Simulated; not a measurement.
# HS radical: geometry and frequencies at several levels, part 1 of 2

Wanted for HS radical: geometry and frequencies at several levels. Spin multiplicity 2.

Computed with an electronic-structure code (the levels named in each step, unless a step's input says otherwise).

**What was measured.**

HS is a diatomic radical with a single S–H σ bond and an unpaired electron in a π orbital that is essentially a sulfur 3p lone-pair orbital. All values here are taken from reference works.

The ground-state bond length is 1.341 Å [9], in line with the usual equilibrium distance. The harmonic frequency of the same state is 2697.0 cm⁻¹ [9]; this is an older value, and later measurements run from about the same figure to some 15 cm⁻¹ above it. The bond dissociation energy D₀ is given as 3.53 eV [8], which is low against the usual value of about 3.6 eV. As a D₀, it is smaller than the well depth of a calculated potential curve by the zero-point energy, about 0.17 eV.

The bond is only weakly polar, with a dipole moment of 0.758 D [7].

Removing an electron from the π shell takes 10.4219 ± 0.0004 eV [4]. Adding one fills that shell and gives closed-shell HS⁻; the electron affinity is listed as 2.319 ± 0.01 eV [5] and as 2.314 eV [6], a difference that lies within the uncertainty of the first.

For the gas-phase enthalpy of formation, the values are 143.0 ± 0.8 kJ/mol at 298 K [3], 138.5 ± 8 kJ/mol at 298 K [2] and 145 ± 20 kJ/mol [1]. They span 6.5 kJ/mol and agree within their uncertainties, the first being much the most tightly bounded.

Sources

[1] a printed reference work, on thermochemical and electrochemical data tables
[2] a printed reference work, on heats of formation of free radicals
[3] a printed reference work, on enthalpies of formation of free radicals
[4] a printed reference work, on ionisation energies of gas-phase atoms and small molecules
[5] a printed reference work, on electron affinities from negative-ion charge transfer reactions
[6] a printed reference work, on electron affinities and ionization of atoms and molecules
[7] a printed reference work, on electric dipole moments of small molecules
[8] a printed reference work, on spectroscopic constants of diatomic molecules
[9] a printed reference work, on ab initio calculations of small molecule properties

The values used for the comparison:

Liu, Meijer, Perez-Rios, Phys. Chem. Chem. Phys. 22 (2020) 24191 reports, for the gas of HS: dipole moment 0.758 D.

The runs below are set against these values where they give the same quantity.

## 1. The structure to begin with

Bond lengths: S1–H2 1.331 Å.

As a file:

```xyz
2

S     0.0000    0.0000    0.0000
H     0.0000    0.0000    1.3306
```

## 2. A rough first relaxation, PBE-D4/def2-SVP

This run stands in another session on the same molecule. It ended at:

```xyz
2

S     0.0000    0.0000   -0.0175
H     0.0000    0.0000    1.3480
```

## 3. Relaxation, HF/STO-3G

Input file input.yaml:

```yaml
crystal:
  periodic: [false, false, false]
  atoms:
    - { symbol: S, position_ang: [0.0, 0.0, -0.01747546] }
    - { symbol: H, position_ang: [0.0, 0.0, 1.34804546] }
magnetization:
  spin_polarized: true
  initial_magnetization: 1
basis:
  gaussian: { orbitals: STO-3G }
hamiltonian:
  xc: hf
relax:
  f_tol: 0.002
  max_steps: 150
```

Command:

```sh
dft run input.yaml --threads 1 --pin off --max-ram 2560MiB --backend cpu --events-out ev --progress --plain --runs-dir out
```

The program printed (excerpt; [...] marks lines left out):

```text
Warning: RAYON_NUM_THREADS=1 ignored (pool sized by the plan → 1); use --threads N
[...]
Functional definition: HF
[...]
114 factors; integrals over basis functions are off by at most 4.1e-6 eV
[...]
mean field -10713.38830786 eV, -393.7097585185 hartree, gradient 1.6e-5 eV, S^2 0.753186; 0 other end points of the search recorded, 0 dependent functions left out
[...]
reference -10713.38830786 eV, -393.7097585185 hartree; 9, 8 occupied and 1, 2 virtual orbitals, 114 factors
relax step   1: F+E_penalty+E_count = -10713.38830786 eV  Δ(F+E_penalty+E_count) = +0.000e0 eV  max|allowed force component| = 9.877e-1 eV/Å  Δτ_max = 0.0000 Å  (24 SCF iters, accepted)
[...]
relax step   2: F+E_penalty+E_count = -10713.40224623 eV  Δ(F+E_penalty+E_count) = -1.394e-2 eV  max|allowed force component| = 1.119e-1 eV/Å  Δτ_max = 0.0125 Å  (21 SCF iters, accepted)
[...]
relax step   3: F+E_penalty+E_count = -10713.40241451 eV  Δ(F+E_penalty+E_count) = -1.683e-4 eV  max|allowed force component| = 1.690e-3 eV/Å  Δτ_max = 0.0015 Å  (21 SCF iters, accepted)
114 factors; integrals over basis functions are off by at most 4.4e-6 eV
[...]
mean field -10713.40241451 eV, -393.7102769282 hartree, gradient 1.5e-5 eV, S^2 0.752780; 1 other end points of the search recorded, 0 dependent functions left out
[...]
reference -10713.40241451 eV, -393.7102769282 hartree; 9, 8 occupied and 1, 2 virtual orbitals, 114 factors
Total energy: -10713.40241451 eV, -393.7102769282 hartree
Atom 0 at    -0.000000     0.000000    -0.003461 Å, force     0.000000    -0.000000    -0.001690 eV/Å
Atom 1 at     0.000000    -0.000000     1.334031 Å, force    -0.000000     0.000000     0.001690 eV/Å
Dipole moment:     0.000000    -0.000000     0.143286 e Å
```

Wall time 0.23 s (1 thread of Arm Neoverse V1, shared host); peak memory 0.071 GiB.

Step by step:

| step | energy from step 1 (eV) | largest force component (eV/Å) |
| --- | --- | --- |
| 1 | 0.0000 | 0.9877 |
| 2 | -0.0139 | 0.1119 |
| 3 | -0.0141 | 0.0017 |

Step 1 is the start.

Before: Bond lengths: S1–H2 1.366 Å.

After: Bond lengths: S1–H2 1.337 Å.

## 4. Frequencies, HF/STO-3G

Input file input.yaml:

```yaml
crystal:
  periodic: [false, false, false]
  atoms:
    - { symbol: S, position_ang: [0.0, 0.0, -0.00346128] }
    - { symbol: H, position_ang: [0.0, 0.0, 1.33403128] }
magnetization:
  spin_polarized: true
  initial_magnetization: 1
basis:
  gaussian: { orbitals: STO-3G }
hamiltonian:
  xc: hf
phonons: {}
```

Command:

```sh
dft run input.yaml --threads 1 --pin off --max-ram 2560MiB --backend cpu --events-out ev --progress --plain --runs-dir out
```

The program printed (excerpt; [...] marks lines left out):

```text
Warning: RAYON_NUM_THREADS=1 ignored (pool sized by the plan → 1); use --threads N
[...]
Functional definition: HF
[...]
114 factors; integrals over basis functions are off by at most 4.4e-6 eV
[...]
mean field -10713.40241451 eV, -393.7102769282 hartree, gradient 1.1e-5 eV, S^2 0.752780; 0 other end points of the search recorded, 0 dependent functions left out
[...]
reference -10713.40241451 eV, -393.7102769282 hartree; 9, 8 occupied and 1, 2 virtual orbitals, 114 factors
[...]
114 factors; integrals over basis functions are off by at most 4.4e-6 eV
[...]
mean field -10713.40241451 eV, -393.7102769283 hartree, gradient 2.1e-6 eV, S^2 0.752780; 0 other end points of the search recorded, 0 dependent functions left out
[...]
reference -10713.40241451 eV, -393.7102769283 hartree; 9, 8 occupied and 1, 2 virtual orbitals, 114 factors
[...]
114 factors; integrals over basis functions are off by at most 4.4e-6 eV
[...]
114 factors; integrals over basis functions are off by at most 4.4e-6 eV
[...]
mean field -10713.40230184 eV, -393.7102727876 hartree, gradient 2.1e-6 eV, S^2 0.752812; 0 other end points of the search recorded, 0 dependent functions left out
[...]
reference -10713.40230184 eV, -393.7102727876 hartree; 9, 8 occupied and 1, 2 virtual orbitals, 114 factors
[...]
114 factors; integrals over basis functions are off by at most 4.4e-6 eV
mean field -10713.40229252 eV, -393.7102724451 hartree, gradient 2.1e-6 eV, S^2 0.752748; 0 other end points of the search recorded, 0 dependent functions left out
[...]
reference -10713.40229252 eV, -393.7102724451 hartree; 9, 8 occupied and 1, 2 virtual orbitals, 114 factors
Total energy: -10713.40241451 eV, -393.7102769282 hartree
Atom 0 at     0.000000     0.000000    -0.003461 Å, force     0.000000    -0.000000    -0.001690 eV/Å
Atom 1 at     0.000000     0.000000     1.334031 Å, force    -0.000000     0.000000     0.001690 eV/Å
Dipole moment:     0.000000    -0.000000     0.143286 e Å
Vibrations: 3232.26 cm⁻¹, zero-point energy 0.200375 eV
```

It took 0.41 s on 1 thread of Arm Neoverse V1, shared host; peak memory 0.063 GiB.

Harmonic frequencies (cm⁻¹; negative: imaginary): 3232.

## 5. Relaxation, HF/6-31G*

Input file input.yaml:

```yaml
crystal:
  periodic: [false, false, false]
  atoms:
    - { symbol: S, position_ang: [0.0, 0.0, -0.01747546] }
    - { symbol: H, position_ang: [0.0, 0.0, 1.34804546] }
magnetization:
  spin_polarized: true
  initial_magnetization: 1
basis:
  gaussian: { orbitals: "6-31G*" }
hamiltonian:
  xc: hf
relax:
  f_tol: 0.002
  max_steps: 150
```

Command:

```sh
dft run input.yaml --threads 1 --pin off --max-ram 2560MiB --backend cpu --events-out ev --progress --plain --runs-dir out
```

The program printed (excerpt; [...] marks lines left out):

```text
Warning: RAYON_NUM_THREADS=1 ignored (pool sized by the plan → 1); use --threads N
[...]
Functional definition: HF
[...]
206 factors; integrals over basis functions are off by at most 4.0e-4 eV
[...]
mean field -10831.86636863 eV, -398.0637469444 hartree, gradient 3.8e-5 eV, S^2 0.757674; 0 other end points of the search recorded, 0 dependent functions left out
[...]
reference -10831.86636863 eV, -398.0637469444 hartree; 9, 8 occupied and 12, 13 virtual orbitals, 206 factors
relax step   1: F+E_penalty+E_count = -10831.86636863 eV  Δ(F+E_penalty+E_count) = +0.000e0 eV  max|allowed force component| = 9.745e-1 eV/Å  Δτ_max = 0.0000 Å  (40 SCF iters, accepted)
[...]
relax step   4: F+E_penalty+E_count = -10831.88418215 eV  Δ(F+E_penalty+E_count) = -3.882e-6 eV  max|allowed force component| = 4.566e-3 eV/Å  Δτ_max = 0.0003 Å  (24 SCF iters, accepted)
[...]
relax step   5: F+E_penalty+E_count = -10831.88418250 eV  Δ(F+E_penalty+E_count) = -3.458e-7 eV  max|allowed force component| = 3.910e-6 eV/Å  Δτ_max = 0.0001 Å  (22 SCF iters, accepted)
206 factors; integrals over basis functions are off by at most 4.2e-4 eV
mean field -10831.88418250 eV, -398.0644015921 hartree, gradient 2.8e-5 eV, S^2 0.757642; 1 other end points of the search recorded, 0 dependent functions left out
[...]
reference -10831.88418250 eV, -398.0644015921 hartree; 9, 8 occupied and 12, 13 virtual orbitals, 206 factors
Total energy: -10831.88418250 eV, -398.0644015921 hartree
Atom 0 at     0.000000     0.000000     0.000239 Å, force     0.000000     0.000000     0.000004 eV/Å
Atom 1 at    -0.000000    -0.000000     1.330331 Å, force     0.000000     0.000000    -0.000004 eV/Å
Dipole moment:    -0.000000     0.000000     0.224781 e Å
```

Wall time 0.76 s (1 thread of Arm Neoverse V1, shared host); peak memory 0.073 GiB.

Step by step:

```csv
step,E - E(step 1) (eV),largest force component (eV/Å)
1,0.0000,0.9745
2,-0.0161,0.3165
3,-0.0178,0.0160
4,-0.0178,0.0046
5,-0.0178,0.0000
```

Step 1 is the start.

Before: Bond lengths: S1–H2 1.366 Å.

After: Bond lengths: S1–H2 1.330 Å.

## 6. Frequencies, HF/6-31G*

Input file input.yaml:

```yaml
crystal:
  periodic: [false, false, false]
  atoms:
    - { symbol: S, position_ang: [0.0, 0.0, 0.00023907] }
    - { symbol: H, position_ang: [0.0, 0.0, 1.33033093] }
magnetization:
  spin_polarized: true
  initial_magnetization: 1
basis:
  gaussian: { orbitals: "6-31G*" }
hamiltonian:
  xc: hf
phonons: {}
```

Command:

```sh
dft run input.yaml --threads 1 --pin off --max-ram 2560MiB --backend cpu --events-out ev --progress --plain --runs-dir out
```

The program printed (excerpt; [...] marks lines left out):

```text
Warning: RAYON_NUM_THREADS=1 ignored (pool sized by the plan → 1); use --threads N
[...]
Functional definition: HF
[...]
206 factors; integrals over basis functions are off by at most 4.2e-4 eV
[...]
mean field -10831.88418250 eV, -398.0644015921 hartree, gradient 4.0e-5 eV, S^2 0.757642; 0 other end points of the search recorded, 0 dependent functions left out
[...]
reference -10831.88418250 eV, -398.0644015921 hartree; 9, 8 occupied and 12, 13 virtual orbitals, 206 factors
[...]
206 factors; integrals over basis functions are off by at most 4.2e-4 eV
[...]
mean field -10831.88418250 eV, -398.0644015921 hartree, gradient 8.3e-7 eV, S^2 0.757642; 0 other end points of the search recorded, 0 dependent functions left out
[...]
reference -10831.88418250 eV, -398.0644015921 hartree; 9, 8 occupied and 12, 13 virtual orbitals, 206 factors
[...]
206 factors; integrals over basis functions are off by at most 4.2e-4 eV
[...]
206 factors; integrals over basis functions are off by at most 4.2e-4 eV
mean field -10831.88408851 eV, -398.0643981379 hartree, gradient 2.2e-6 eV, S^2 0.757643; 0 other end points of the search recorded, 0 dependent functions left out
[...]
reference -10831.88408851 eV, -398.0643981379 hartree; 9, 8 occupied and 12, 13 virtual orbitals, 206 factors
[...]
206 factors; integrals over basis functions are off by at most 4.2e-4 eV
[...]
mean field -10831.88408769 eV, -398.0643981077 hartree, gradient 2.2e-6 eV, S^2 0.757641; 0 other end points of the search recorded, 0 dependent functions left out
[...]
reference -10831.88408769 eV, -398.0643981077 hartree; 9, 8 occupied and 12, 13 virtual orbitals, 206 factors
Total energy: -10831.88418250 eV, -398.0644015921 hartree
Atom 0 at     0.000000     0.000000     0.000239 Å, force     0.000000    -0.000000     0.000002 eV/Å
Atom 1 at     0.000000     0.000000     1.330331 Å, force    -0.000000     0.000000    -0.000002 eV/Å
Dipole moment:     0.000000     0.000000     0.224782 e Å
Vibrations: 2899.31 cm⁻¹, zero-point energy 0.179734 eV
```

It took 1.1 s on 1 thread of Arm Neoverse V1, shared host; peak memory 0.067 GiB.

Harmonic frequencies (cm⁻¹; negative: imaginary): 2899.

## 7. Relaxation, LDA/def2-SVP

Input file input.yaml:

```yaml
crystal:
  periodic: [false, false, false]
  atoms:
    - { symbol: S, position_ang: [0.0, 0.0, -0.01747546] }
    - { symbol: H, position_ang: [0.0, 0.0, 1.34804546] }
magnetization:
  spin_polarized: true
  initial_magnetization: 1
basis:
  gaussian: { orbitals: def2-SVP }
hamiltonian:
  xc: lda
relax:
  f_tol: 0.002
  max_steps: 150
```

Command:

```sh
dft run input.yaml --threads 1 --pin off --max-ram 2560MiB --backend cpu --events-out ev --progress --plain --runs-dir out
```

The program printed (excerpt; [...] marks lines left out):

```text
Warning: RAYON_NUM_THREADS=1 ignored (pool sized by the plan → 1); use --threads N
[...]
Functional definition: SPW92
[...]
224 factors; integrals over basis functions are off by at most 1.9e-4 eV
[...]
mean field -10808.75494739 eV, -397.2144178795 hartree, gradient 1.7e-5 eV, S^2 0.751233; 4 other end points of the search recorded, 0 dependent functions left out
[...]
reference -10808.75496080 eV, -397.2144183721 hartree; 9, 8 occupied and 14, 15 virtual orbitals, 224 factors
relax step   1: F+E_penalty+E_count = -10808.75494739 eV  Δ(F+E_penalty+E_count) = +0.000e0 eV  max|allowed force component| = 6.987e-2 eV/Å  Δτ_max = 0.0000 Å  (66 SCF iters, accepted)
[...]
relax step   2: F+E_penalty+E_count = -10808.75503237 eV  Δ(F+E_penalty+E_count) = -8.498e-5 eV  max|allowed force component| = 2.636e-2 eV/Å  Δτ_max = 0.0009 Å  (17 SCF iters, accepted)
[...]
relax step   3: F+E_penalty+E_count = -10808.75504658 eV  Δ(F+E_penalty+E_count) = -1.421e-5 eV  max|allowed force component| = 1.046e-4 eV/Å  Δτ_max = 0.0005 Å  (17 SCF iters, accepted)
224 factors; integrals over basis functions are off by at most 1.9e-4 eV
[...]
mean field -10808.75504658 eV, -397.2144215247 hartree, gradient 9.1e-6 eV, S^2 0.751237; 3 other end points of the search recorded, 0 dependent functions left out
[...]
reference -10808.75505998 eV, -397.2144220169 hartree; 9, 8 occupied and 14, 15 virtual orbitals, 224 factors
Total energy: -10808.75505998 eV, -397.2144220169 hartree
Atom 0 at    -0.000000     0.000000    -0.018896 Å, force    -0.000000     0.000000    -0.000105 eV/Å
Atom 1 at     0.000000    -0.000000     1.349466 Å, force     0.000000    -0.000000     0.000105 eV/Å
Dipole moment:     0.000000    -0.000000     0.218174 e Å
```

Wall time 1.1 s (1 thread of Arm Neoverse V1, shared host); peak memory 0.077 GiB.

Relaxation path:

| step | E - E(step 1) (eV) | largest force component (eV/Å) |
| --- | --- | --- |
| 1 | 0.0000 | 0.0699 |
| 2 | -0.0001 | 0.0264 |
| 3 | -0.0001 | 0.0001 |

Step 1 is the start.

Before: Bond lengths: S1–H2 1.366 Å.

After: Bond lengths: S1–H2 1.368 Å.

## 8. Frequencies, LDA/def2-SVP

Input file input.yaml:

```yaml
crystal:
  periodic: [false, false, false]
  atoms:
    - { symbol: S, position_ang: [0.0, 0.0, -0.01889643] }
    - { symbol: H, position_ang: [0.0, 0.0, 1.34946643] }
magnetization:
  spin_polarized: true
  initial_magnetization: 1
basis:
  gaussian: { orbitals: def2-SVP }
hamiltonian:
  xc: lda
phonons: {}
```

Command:

```sh
dft run input.yaml --threads 1 --pin off --max-ram 2560MiB --backend cpu --events-out ev --progress --plain --runs-dir out
```

The program printed (excerpt; [...] marks lines left out):

```text
Warning: RAYON_NUM_THREADS=1 ignored (pool sized by the plan → 1); use --threads N
[...]
Functional definition: SPW92
[...]
224 factors; integrals over basis functions are off by at most 1.9e-4 eV
[...]
mean field -10808.75504658 eV, -397.2144215246 hartree, gradient 1.8e-5 eV, S^2 0.751237; 2 other end points of the search recorded, 0 dependent functions left out
[...]
reference -10808.75505998 eV, -397.2144220168 hartree; 9, 8 occupied and 14, 15 virtual orbitals, 224 factors
[...]
224 factors; integrals over basis functions are off by at most 1.9e-4 eV
[...]
mean field -10808.75504658 eV, -397.2144215246 hartree, gradient 7.3e-7 eV, S^2 0.751237; 0 other end points of the search recorded, 0 dependent functions left out
[...]
reference -10808.75505998 eV, -397.2144220168 hartree; 9, 8 occupied and 14, 15 virtual orbitals, 224 factors
[...]
224 factors; integrals over basis functions are off by at most 1.9e-4 eV
[...]
224 factors; integrals over basis functions are off by at most 1.9e-4 eV
mean field -10808.75497102 eV, -397.2144187479 hartree, gradient 1.2e-6 eV, S^2 0.751241; 0 other end points of the search recorded, 0 dependent functions left out
[...]
reference -10808.75498441 eV, -397.2144192397 hartree; 9, 8 occupied and 14, 15 virtual orbitals, 224 factors
[...]
224 factors; integrals over basis functions are off by at most 1.9e-4 eV
mean field -10808.75496984 eV, -397.2144187044 hartree, gradient 1.4e-6 eV, S^2 0.751234; 0 other end points of the search recorded, 0 dependent functions left out
[...]
reference -10808.75498324 eV, -397.2144191969 hartree; 9, 8 occupied and 14, 15 virtual orbitals, 224 factors
Total energy: -10808.75505998 eV, -397.2144220168 hartree
Atom 0 at     0.000000     0.000000    -0.018896 Å, force    -0.000000    -0.000000    -0.000105 eV/Å
Atom 1 at     0.000000     0.000000     1.349466 Å, force     0.000000    -0.000000     0.000105 eV/Å
Dipole moment:     0.000000    -0.000000     0.218174 e Å
Vibrations: 2603.98 cm⁻¹, zero-point energy 0.161426 eV
```

Wall time 2.1 s (1 thread of Arm Neoverse V1, shared host); peak memory 0.07 GiB.

Harmonic frequencies (cm⁻¹; negative: imaginary): 2604.

## 9. Relaxation, PBE-D4/def2-SVP

Input file input.yaml:

```yaml
crystal:
  periodic: [false, false, false]
  atoms:
    - { symbol: S, position_ang: [0.0, 0.0, -0.01747546] }
    - { symbol: H, position_ang: [0.0, 0.0, 1.34804546] }
magnetization:
  spin_polarized: true
  initial_magnetization: 1
basis:
  gaussian: { orbitals: def2-SVP }
hamiltonian:
  xc: pbe
  dispersion: d4
relax:
  f_tol: 0.002
  max_steps: 150
```

Command:

```sh
dft run input.yaml --threads 1 --pin off --max-ram 2560MiB --backend cpu --events-out ev --progress --plain --runs-dir out
```

The program printed (excerpt; [...] marks lines left out):

```text
Warning: RAYON_NUM_THREADS=1 ignored (pool sized by the plan → 1); use --threads N
[...]
Functional definition: PBE
[...]
224 factors; integrals over basis functions are off by at most 1.9e-4 eV
[...]
mean field -10842.01998600 eV, -398.4368855005 hartree, gradient 1.3e-5 eV, S^2 0.752467; 1 other end points of the search recorded, 0 dependent functions left out
[...]
reference -10842.02000067 eV, -398.4368860394 hartree; 9, 8 occupied and 14, 15 virtual orbitals, 224 factors
relax step   1: F+E_penalty+E_count = -10842.02623054 eV  Δ(F+E_penalty+E_count) = +0.000e0 eV  max|allowed force component| = 1.726e-2 eV/Å  Δτ_max = 0.0000 Å  (38 SCF iters, accepted)
[...]
relax step   2: F+E_penalty+E_count = -10842.02623574 eV  Δ(F+E_penalty+E_count) = -5.194e-6 eV  max|allowed force component| = 6.541e-3 eV/Å  Δτ_max = 0.0002 Å  (17 SCF iters, accepted)
[...]
relax step   3: F+E_penalty+E_count = -10842.02623661 eV  Δ(F+E_penalty+E_count) = -8.727e-7 eV  max|allowed force component| = 6.242e-6 eV/Å  Δτ_max = 0.0001 Å  (17 SCF iters, accepted)
224 factors; integrals over basis functions are off by at most 1.9e-4 eV
[...]
mean field -10842.01999158 eV, -398.4368857053 hartree, gradient 1.0e-5 eV, S^2 0.752468; 2 other end points of the search recorded, 0 dependent functions left out
[...]
reference -10842.02000624 eV, -398.4368862441 hartree; 9, 8 occupied and 14, 15 virtual orbitals, 224 factors
Total energy: -10842.02625127 eV, -398.4371157449 hartree
Atom 0 at     0.000000    -0.000000    -0.017827 Å, force    -0.000000    -0.000000    -0.000006 eV/Å
Atom 1 at    -0.000000     0.000000     1.348397 Å, force     0.000000     0.000000     0.000006 eV/Å
Dipole moment:     0.000000    -0.000000     0.205801 e Å
```

Wall time 1.5 s (1 thread of Arm Neoverse V1, shared host); peak memory 0.082 GiB.

Relaxation path:

```
step  energy from step 1 (eV)  largest force component (eV/Å)
   1                   0.0000                          0.0173
   2                   0.0000                          0.0065
   3                   0.0000                          0.0000
```

Step 1 is the start.

Before: Bond lengths: S1–H2 1.366 Å.

After: Bond lengths: S1–H2 1.366 Å.

(Continued in part 2 of 2.)
